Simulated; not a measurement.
# GaAs: a relaxation, part 2 of 4

The task, for GaAs: find the bulk's equilibrium cell, then relax bulk Fe.

DFT LDA, scalar-relativistic, plane waves, PAW.

## (4) Second relaxation

input.yaml reads:

```yaml
crystal:
  lattice:
    - [0.0, 2.801690796, 2.801690796]
    - [2.801690796, 0.0, 2.801690796]
    - [2.801690796, 2.801690796, 0.0]
  atoms:
    - { symbol: Ga, position: [0.0, 0.0, 0.0] }
    - { symbol: As, position: [0.75, 0.75, 0.75] }
basis:
  ecutwfc: 420
kpoints:
  mp_grid: { grid: [12, 12, 12] }
hamiltonian:
  xc: lda
scf:
  occupations: { method: gaussian, width: 0.02 }
output:
  forces: true
  stress: true
  eigenvalues: true
  write_density: true
  write_potential: true
  elf: true
  volumetric_format: npy
relax:
  adjacent_minimum: "off"
  f_tol: 0.005
  max_steps: 80
  cell: { stress_tol: 0.05 }
```

Command:

```
dft run input.yaml --threads 4 --pin off --max-ram 8192MiB --backend cpu --events-out ev --progress --plain --runs-dir out
```

The log of the run (excerpt; [...] marks lines left out):

```text
Warning: RAYON_NUM_THREADS=4 ignored (pool sized by the plan → 4); use --threads N
[...]
Pseudopotentials: kind: paw
Pseudopotential: Ga, paw, valence charge 13, recommended cutoff 420 eV (normal), Ga.paw
Pseudopotential: As, paw, valence charge 15, recommended cutoff 420 eV (normal), As.paw
Functional definition: SPW92
[...]
Crystal: 2 atoms, lattice volume = 43.984 Å³
Basis set: ecut = 420 eV, 869 PW (Γ)
[...]
--- Relaxed structure (1 steps of the walk, 1 accepted, 1 SCFs on fresh bases) ---
  F+E_penalty+E_count = -8481.29756326 eV   max|allowed force component| = 1.110e-16 eV/Å   (the final SCF, on the basis selected at the relaxed cell)
  cell:  # Å, volume = 43.9836 Å³
    - [0.0, 2.801690796, 2.801690796]
    - [2.801690796, 0.0, 2.801690796]
    - [2.801690796, 2.801690796, 0.0]
  atoms:
    - { symbol: Ga, position: [0.0, 0.0, 0.0] }
    - { symbol: As, position: [0.7500000000000001, 0.7500000000000001, 0.7500000000000001] }
```


Relaxation path:

```
step  energy from step 1 (eV/cell)  largest force component (eV/Å)  pressure (GPa)  volume (Å³)
   1                        0.0000                          0.0000           -0.01        43.98
   2                        0.0000                          0.0000           -0.01        43.98
```

Step 1 is the start. Step 2 repeats the geometry before it on a plane-wave basis chosen anew for that cell, so its energy need not be comparable with the rows above.

Lengths and angles in the start's conventional setting:

|  | before | after | change |
| --- | --- | --- | --- |
| a (Å) | 5.603 | 5.603 | 0.0 % |
| b (Å) | 5.603 | 5.603 | 0.0 % |
| c (Å) | 5.603 | 5.603 | 0.0 % |
| volume (Å³/atom) | 21.99 | 21.99 | 0.0 % |
| shortest distance (Å) | 2.426 | 2.426 | 0.0 % |
| space group (0.01 Å) | F-43m | F-43m | same |

The run keeps the 24 symmetry operations of the start, so it could not have lowered the symmetry.

Axes a, b and c in the maps are those of this run's conventional cell (a, b, c = 5.603, 5.603, 5.603 Å).

Density in a lattice plane of the grid's cell (edges 5.60 and 5.60 Å, at 0.000 of the third edge), which holds Ga.

Ten even steps from '0' (0.02 e/Å³) to '9' (52.22 e/Å³):
```
420000000000000000000002
000000000000000000000000
000000000000000000000000
000000000000000000000000
000000000000000000000000
000000000000000000000000
000000000000000000000000
000000000000000000000000
000000000002420000000000
000000000015951000000000
000000000002420000000000
000000000000000000000000
000000000000000000000000
000000000000000000000000
000000000000000000000000
000000000000000000000000
000000000000000000000000
000000000000000000000000
420000000000000000000002
951000000000000000000015
```
Columns run along the first of these edges and rows up along the second, over one cell in 24 and 20 even steps from the bottom left corner. Atoms in the plane (fractional): Ga at (0.00, 0.00), Ga at (0.50, 0.50).

ELF in the same plane.

Ten even steps from '0' (0.01) to '9' (0.52):
```
002456531000000013565420
224567753110001135776542
455689875321112357898655
556899987543234578999865
456799999765456799999765
234578999865556899987543
112357898655455689875321
001135776542224567753110
000013565420002456531000
000012454310901345421000
000013565420002456531000
001135776542224567753110
112357898655455689875321
234578999865556899987543
456799999765456799999765
556899987543234578999865
455689875321112357898655
224567753110001135776542
002456531000000013565420
901345421000000012454310
```
Columns run along the first of these edges and rows up along the second, over one cell in 24 and 20 even steps from the bottom left corner. Atoms in the plane (fractional): Ga at (0.00, 0.00), Ga at (0.50, 0.50).

Both are smooth fields of the valence electrons: close to the nuclei they are not physical.

The highest ELF values outside the cores: 0.76 on the As–Ga line, 1.0 Å from As.

## (5) The film's bulk: Fe

It takes space group Im-3m (No. 229, cubic). The conventional cell has a = 2.863 Å, b = 2.863 Å, c = 2.863 Å, α = 90.00°, β = 90.00°, γ = 90.00°. Around Fe (site symmetry m-3m) lie 8 Fe at 2.48 Å.

## (6) Quick check of gap, pressure and forces (Fe)

input.yaml reads:

```yaml
crystal:
  lattice:
    - [-1.43151775, 1.43151775, 1.43151775]
    - [1.43151775, -1.43151775, 1.43151775]
    - [1.43151775, 1.43151775, -1.43151775]
  atoms:
    - { symbol: Fe, position: [0.0, 0.0, 0.0], spin: 4.0 }
basis:
  ecutwfc: 420
kpoints:
  mp_grid: { grid: [8, 8, 8] }
hamiltonian:
  xc: lda
scf:
  occupations: { method: gaussian, width: 0.1 }
  lower_state_search: "off"
output:
  forces: true
  stress: true
  eigenvalues: true
  populations: true
magnetization:
  spin_polarized: true
```

Command:

```
dft run input.yaml --threads 4 --pin off --max-ram 8192MiB --backend cpu --events-out ev --progress --plain --runs-dir out
```

The log of the run (excerpt; [...] marks lines left out):

```text
[...]
SCF converged after 10 iterations
Magnetization: 2.3278 μB (9.1639 up, 6.8361 down)
Absolute magnetization: 2.4052 μB (∫|ρ↑−ρ↓|, with the PAW one-centre terms)
Spin contamination: 0.0283 ħ² per cell (⟨S²⟩ above its minimum at these occupations)
Per-site moments (μB) at R_I (Å): [(2.3492409382384127, 1.0227778584113814)]
Free energy (F): -4419.823163 eV
[...]
E sigma→0 (E₀):  -4419.820516 eV
[...]
        0.000000     -19.565143       0.000000
       -0.000000       0.000000     -19.565143
  P = ⅓ Tr σ = -19.5651 GPa (-195.651 kbar)
--- Band table (eV; the first three rows and the last of 58) ---
  k-point 0 ↑: bands = ["-69.8453", "-36.0409", "-36.0409", "-36.0409", "8.9924", "15.1365", "15.1365", "15.1365", "16.4644", "16.4644", "41.4034", "41.4034", "41.4034", "46.7117"]
[...]
--- Löwdin populations: 1 site ---
  site symbol       q [e]    m [muB]
     0     Fe     15.7843     2.3891
  spilling = 0.013480 (of n_electrons = 16.000000)
```


By site:

```tsv
atom	moment in the atom's sphere (μB)	Löwdin electrons
Fe1	2.35	15.78
```

The Löwdin counts miss 0.22 of the 16 electrons, which the atomic orbitals do not span, so they are no charges.

The probe gives pressure -19.6 GPa, largest force 0.00 eV/Å, gap on this mesh none (metal). Stress or forces are large, so a loose relaxation on a coarse mesh comes first.

(Continued in part 3 of 4.)

Timing: 6 of the runs behind this (1 unconverged or failed) lasted 0.47 to 92 s of wall time each (median 5.3 s), on 4 threads of Arm Neoverse V2 or Intel Xeon Platinum 8259CL (Skylake/Cascade Lake). For example: LDA single point, 0.47 s; LDA cell relaxation (3 runs), 2.3 to 72 s each. Each time covers all that its run computed. The hosts were shared, so the times are rough. The program was a development build.
